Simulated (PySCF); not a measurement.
# CH₄S: a look at the electrons, part 3 of 3

Aim: take CH₄S and analyse its density (charges, bond critical points, surface potential), pull one bond apart with RHF, UHF and CASSCF and measure its response to a uniform field.

PySCF 2.14.0; Gaussian basis, gas phase. Earlier steps stand in the parts before.

## 6. Response to an electric field (HF/def2-svpd)

File input.py:

```python
import numpy as np
from pyscf import gto, scf, dft
from pyscf.scf import atom_ks, atom_hf
from scipy.linalg import block_diag

def solve(mol, dm0=None, hcore=None):
    mf = scf.UHF(mol) if mol.spin else scf.RHF(mol)
    mf = mf.density_fit(auxbasis='def2-universal-jkfit')
    mf.conv_tol, mf.max_cycle = 1e-8, 80
    if hcore is not None:
        mf.get_hcore = lambda *args: hcore
    mf.kernel(dm0)
    if not mf.converged:
        mf = mf.newton().run(mf.mo_coeff, mf.mo_occ, max_cycle=30)
    assert mf.converged, 'SCF not converged'
    return mf

mol = gto.M(atom='''
C      1.15753    -0.01618     0.00003
S     -0.66109     0.08617    -0.00001
H      1.49499    -0.53248    -0.89345
H      1.52098     1.00629    -0.00250
H      1.49525    -0.52807     0.89574
H     -0.87904    -1.22735     0.00016
''', basis='def2-svpd', charge=0, spin=0, verbose=4)
field = np.array([0.004, 0.0, 0.0])  # atomic units
mol.set_common_orig(mol.atom_charges() @ mol.atom_coords() / mol.atom_charges().sum())
mf = solve(mol)
out = dict(dm0=mf.make_rdm1(), d0=mf.dip_moment(unit='AU'), e0=mf.e_tot)
for name, sign in (('p', 1), ('m', -1)):
    h = mf.get_hcore() + sign * np.einsum('x,xij->ij', field, mol.intor('int1e_r'))
    mi = solve(mol, mf.make_rdm1(), h)
    out.update({'dm' + name: mi.make_rdm1(), 'd' + name: mi.dip_moment(unit='AU'), 'e' + name: mi.e_tot})
# spherically averaged free atoms, for the promolecule
atm = scf.atom_hf.get_atm_nrhf(mol)
pro = block_diag(*[(atm[a[0]][2] * atm[a[0]][3]) @ atm[a[0]][2].T for a in mol._atom])
np.savez('result.npz', pro=pro, **out)
```

Run with:

```bash
> OMP_NUM_THREADS=1 python input.py
```

The log of the run:

```text
[ENV] PYSCF_TMPDIR <dir>
[ENV] PYSCF_MAX_MEMORY 1375
[INPUT] verbose = 4
[INPUT] num. atoms = 6
[INPUT] num. electrons = 26
[INPUT] charge = 0
[INPUT] spin (= nelec alpha-beta = 2S) = 0
[INPUT] symmetry False subgroup None
[INPUT] Mole.unit = angstrom
[INPUT] Symbol           X                Y                Z      unit          X                Y                Z       unit  Magmom
[INPUT]  1 C      1.157530000000  -0.016180000000   0.000030000000 AA    2.187414680968  -0.030575768695   0.000056691784 Bohr   0.0
[INPUT]  2 S     -0.661090000000   0.086170000000  -0.000010000000 AA   -1.249279043689   0.162837700154  -0.000018897261 Bohr   0.0
[INPUT]  3 H      1.494990000000  -0.532480000000  -0.893450000000 AA    2.825121658964  -1.006241366808  -1.688375805993 Bohr   0.0
[INPUT]  4 H      1.520980000000   1.006290000000  -0.002500000000 AA    2.874235640941   1.901612501889  -0.004724315311 Bohr   0.0
[INPUT]  5 H      1.495250000000  -0.528070000000   0.895740000000 AA    2.825612987756  -0.997907674599   1.692703278818 Bohr   0.0
[INPUT]  6 H     -0.879040000000  -1.227350000000   0.000160000000 AA   -1.661144852538  -2.319355358985   0.000302356180 Bohr   0.0

nuclear repulsion = 56.4072624557288
number of shells = 35
number of NR pGTOs = 115
number of NR cGTOs = 79
basis = def2-svpd
ecp = {}

******** <class 'pyscf.df.df_jk.DFRHF'> ********
method = DFRHF
initial guess = minao
damping factor = 0
level_shift factor = 0
DIIS = <class 'pyscf.scf.diis.CDIIS'>
diis_start_cycle = 1
diis_space = 8
diis_damp = 0
SCF conv_tol = 1e-08
SCF conv_tol_grad = None
SCF max_cycles = 80
direct_scf = False
Set gradient conv threshold to 0.0001
Initial guess from minao.
******** <class 'pyscf.df.df.DF'> ********
auxbasis = def2-universal-jkfit
init E= -437.559366487251
  HOMO = -0.276056040280038  LUMO = 0.0471841937589761  gap/eV = 8.79581
cycle= 1 E= -437.54513651563  delta_E= 0.0142  |g|= 0.271  |ddm|= 2.28
  HOMO = -0.350456312021107  LUMO = 0.0775468263567256  gap/eV = 11.64656
cycle= 2 E= -437.570752567878  delta_E= -0.0256  |g|= 0.116  |ddm|= 0.436
  HOMO = -0.357242255815077  LUMO = 0.0860117892785768  gap/eV = 12.06156
cycle= 3 E= -437.574522729098  delta_E= -0.00377  |g|= 0.0294  |ddm|= 0.209
  HOMO = -0.35676576378612  LUMO = 0.0867430525879307  gap/eV = 12.06849
cycle= 4 E= -437.574985552664  delta_E= -0.000463  |g|= 0.00624  |ddm|= 0.058
  HOMO = -0.356629834709698  LUMO = 0.0866668630553633  gap/eV = 12.06272
cycle= 5 E= -437.575011110622  delta_E= -2.56e-05  |g|= 0.00197  |ddm|= 0.0145
  HOMO = -0.357036671247956  LUMO = 0.0866702705985345  gap/eV = 12.07388
cycle= 6 E= -437.575014374881  delta_E= -3.26e-06  |g|= 0.00052  |ddm|= 0.00572
  HOMO = -0.35703717572044  LUMO = 0.0866839814233802  gap/eV = 12.07427
cycle= 7 E= -437.57501460248  delta_E= -2.28e-07  |g|= 0.000118  |ddm|= 0.00155
  HOMO = -0.35708075468563  LUMO = 0.0866818647654304  gap/eV = 12.07540
cycle= 8 E= -437.575014614154  delta_E= -1.17e-08  |g|= 3.13e-05  |ddm|= 0.00037
  HOMO = -0.357074771980659  LUMO = 0.0866836866549603  gap/eV = 12.07528
cycle= 9 E= -437.575014614934  delta_E= -7.8e-10  |g|= 7.78e-06  |ddm|= 9.29e-05
  HOMO = -0.357076662247716  LUMO = 0.0866836790746315  gap/eV = 12.07533
Extra cycle  E= -437.575014614979  delta_E= -4.5e-11  |g|= 3.34e-06  |ddm|= 1.8e-05
converged SCF energy = -437.575014614979
Dipole moment(X, Y, Z, A.U.):  0.58755, -0.34528,  0.00004

******** <class 'pyscf.df.df_jk.DFRHF'> ********
method = DFRHF
initial guess = minao
damping factor = 0
level_shift factor = 0
DIIS = <class 'pyscf.scf.diis.CDIIS'>
diis_start_cycle = 1
diis_space = 8
diis_damp = 0
SCF conv_tol = 1e-08
SCF conv_tol_grad = None
SCF max_cycles = 80
direct_scf = False
Overwritten attributes  get_hcore  of <class 'pyscf.df.df_jk.DFRHF'>
Set gradient conv threshold to 0.0001
******** <class 'pyscf.df.df.DF'> ********
auxbasis = def2-universal-jkfit
init E= -437.577364829237
  HOMO = -0.361070755330265  LUMO = 0.0764357560901434  gap/eV = 11.90516
cycle= 1 E= -437.577658742091  delta_E= -0.000294  |g|= 0.00721  |ddm|= 0.0572
  HOMO = -0.358959353855213  LUMO = 0.0784494165309475  gap/eV = 11.90250
cycle= 2 E= -437.577683227514  delta_E= -2.45e-05  |g|= 0.0029  |ddm|= 0.0155
  HOMO = -0.359114414928668  LUMO = 0.0785205602973611  gap/eV = 11.90865
cycle= 3 E= -437.577687126047  delta_E= -3.9e-06  |g|= 0.00119  |ddm|= 0.00666
  HOMO = -0.358997469194581  LUMO = 0.0787062351312899  gap/eV = 11.91052
cycle= 4 E= -437.577688142881  delta_E= -1.02e-06  |g|= 0.000225  |ddm|= 0.0034
  HOMO = -0.358926296785781  LUMO = 0.078728735613018  gap/eV = 11.90920
cycle= 5 E= -437.577688190138  delta_E= -4.73e-08  |g|= 6.96e-05  |ddm|= 0.000687
  HOMO = -0.358939477317153  LUMO = 0.0787237749112735  gap/eV = 11.90942
cycle= 6 E= -437.577688194272  delta_E= -4.13e-09  |g|= 1.58e-05  |ddm|= 0.000237
  HOMO = -0.358934080143335  LUMO = 0.078724246473111  gap/eV = 11.90929
Extra cycle  E= -437.577688194439  delta_E= -1.66e-10  |g|= 6.44e-06  |ddm|= 3.37e-05
converged SCF energy = -437.577688194439
Dipole moment(X, Y, Z, A.U.):  0.74936, -0.34282,  0.00004

******** <class 'pyscf.df.df_jk.DFRHF'> ********
method = DFRHF
initial guess = minao
damping factor = 0
level_shift factor = 0
DIIS = <class 'pyscf.scf.diis.CDIIS'>
diis_start_cycle = 1
diis_space = 8
diis_damp = 0
SCF conv_tol = 1e-08
SCF conv_tol_grad = None
SCF max_cycles = 80
direct_scf = False
Set gradient conv threshold to 0.0001
******** <class 'pyscf.df.df.DF'> ********
auxbasis = def2-universal-jkfit
init E= -437.572664400724
  HOMO = -0.353031615804452  LUMO = 0.0806597242431644  gap/eV = 11.80134
cycle= 1 E= -437.572957945428  delta_E= -0.000294  |g|= 0.00718  |ddm|= 0.0572
  HOMO = -0.355298793877134  LUMO = 0.0816079702057362  gap/eV = 11.88884
cycle= 2 E= -437.5729822203  delta_E= -2.43e-05  |g|= 0.00291  |ddm|= 0.0154
  HOMO = -0.355145497536794  LUMO = 0.0815940311887573  gap/eV = 11.88429
cycle= 3 E= -437.572986082018  delta_E= -3.86e-06  |g|= 0.00118  |ddm|= 0.00656
  HOMO = -0.355276301119827  LUMO = 0.0817100697168196  gap/eV = 11.89100
cycle= 4 E= -437.572987086208  delta_E= -1e-06  |g|= 0.000227  |ddm|= 0.00341
  HOMO = -0.355351604914445  LUMO = 0.0817136149938293  gap/eV = 11.89315
cycle= 5 E= -437.572987133768  delta_E= -4.76e-08  |g|= 7.1e-05  |ddm|= 0.000701
  HOMO = -0.355337879506774  LUMO = 0.0817156479473038  gap/eV = 11.89283
cycle= 6 E= -437.572987138034  delta_E= -4.27e-09  |g|= 1.59e-05  |ddm|= 0.000246
  HOMO = -0.355343153511715  LUMO = 0.0817153458277224  gap/eV = 11.89297
Extra cycle  E= -437.572987138207  delta_E= -1.73e-10  |g|= 6.58e-06  |ddm|= 3.53e-05
converged SCF energy = -437.572987138207
Dipole moment(X, Y, Z, A.U.):  0.42626, -0.34787,  0.00005
Spherically averaged atomic HF for {'H', 'S', 'C'}

******** <class 'pyscf.scf.atom_hf.AtomSphAverageRHF'> ********
method = AtomSphAverageRHF
initial guess = minao
damping factor = 0
level_shift factor = 0
DIIS = <class 'pyscf.scf.diis.CDIIS'>
diis_start_cycle = 1
diis_space = 8
diis_damp = 0
SCF conv_tol = 1e-09
SCF conv_tol_grad = None
SCF max_cycles = 50
direct_scf = True
direct_scf_tol = 1e-13
atom = C
Set gradient conv threshold to 3.16228e-05
init E= -37.2333598313489
cycle= 1 E= -37.2802087424365  delta_E= -0.0468  |g|=    0  |ddm|= 0.48
cycle= 2 E= -37.2842589082489  delta_E= -0.00405  |g|=    0  |ddm|= 0.191
cycle= 3 E= -37.2846816658957  delta_E= -0.000423  |g|=    0  |ddm|= 0.0402
cycle= 4 E= -37.2846846391666  delta_E= -2.97e-06  |g|=    0  |ddm|= 0.00583
cycle= 5 E= -37.2846846404257  delta_E= -1.26e-09  |g|=    0  |ddm|= 0.000198
cycle= 6 E= -37.2846846404335  delta_E= -7.87e-12  |g|=    0  |ddm|= 2.35e-05
Extra cycle  E= -37.2846846404337  delta_E= -1.63e-13  |g|=    0  |ddm|= 1.27e-06
Atomic HF for atom  C  converged. SCF energy = -37.2846846404337

******** <class 'pyscf.scf.atom_hf.AtomSphAverageRHF'> ********
method = AtomSphAverageRHF
initial guess = minao
damping factor = 0
level_shift factor = 0
DIIS = <class 'pyscf.scf.diis.CDIIS'>
diis_start_cycle = 1
diis_space = 8
diis_damp = 0
SCF conv_tol = 1e-09
SCF conv_tol_grad = None
SCF max_cycles = 50
direct_scf = True
direct_scf_tol = 1e-13
atom = S
Set gradient conv threshold to 3.16228e-05
init E= -397.032180429263
cycle= 1 E= -397.064219288434  delta_E= -0.032  |g|=    0  |ddm|= 0.216
cycle= 2 E= -397.064693964795  delta_E= -0.000475  |g|=    0  |ddm|= 0.0952
cycle= 3 E= -397.064729437938  delta_E= -3.55e-05  |g|=    0  |ddm|= 0.0127
cycle= 4 E= -397.064729982719  delta_E= -5.45e-07  |g|=    0  |ddm|= 0.00412
cycle= 5 E= -397.064729983054  delta_E= -3.36e-10  |g|=    0  |ddm|= 5.54e-05
Extra cycle  E= -397.064729983058  delta_E= -4.04e-12  |g|=    0  |ddm|= 7.05e-06
Atomic HF for atom  S  converged. SCF energy = -397.064729983058

******** 1 electron system ********
Atomic HF for atom  H  converged. SCF energy = -0.499278405714347
```

It took 1.1 s on 1 thread of Arm Neoverse V2, shared host; peak memory 0.21 GiB.

## 7. Post-processing

Change of the density in a field of 0.21 V/Å.

The induced dipole is 0.41 D (along the field); α along this axis, from the fields in both directions, is 40 bohr³ (6.0 Å³).

Electrons gather most on S2 (Hirshfeld charge changes by −0.017 e) and leave C1 most (+0.007 e); 0.039 electrons are displaced in all.

## 8. Outcome

What follows sums up all 3 parts.

| quantity | value |
| --- | --- |
| dipole moment (B3LYP/6-31g*) | 1.76 D |
| HOMO, LUMO (B3LYP/6-31g*) | -6.40, 0.84 eV |
| cost of the stretch to 3.0 Å, CASSCF and RHF (aug-cc-pvdz) | 4.2 and 6.9 eV |
| polarisability along the field (HF/def2-svpd) | 40.4 bohr³ |

**Reading.** At B3LYP/6-31g*: The highest Hirshfeld charge is on H4 (+0.05 e), the lowest on S2 (−0.10 e). Measured dipole moment of CH4S: 1.52 D (NIST CCCBDB Release 22 (SRD 101), experimental dipoles). This calculation gives 1.76 D (+0.24 D). The geometry is from GFN2-xTB, and vibration is left out. RHF rises too steeply at long distance, since it keeps both electrons in one orbital and so mixes in ionic fragments. The geometry was not optimised at these levels.
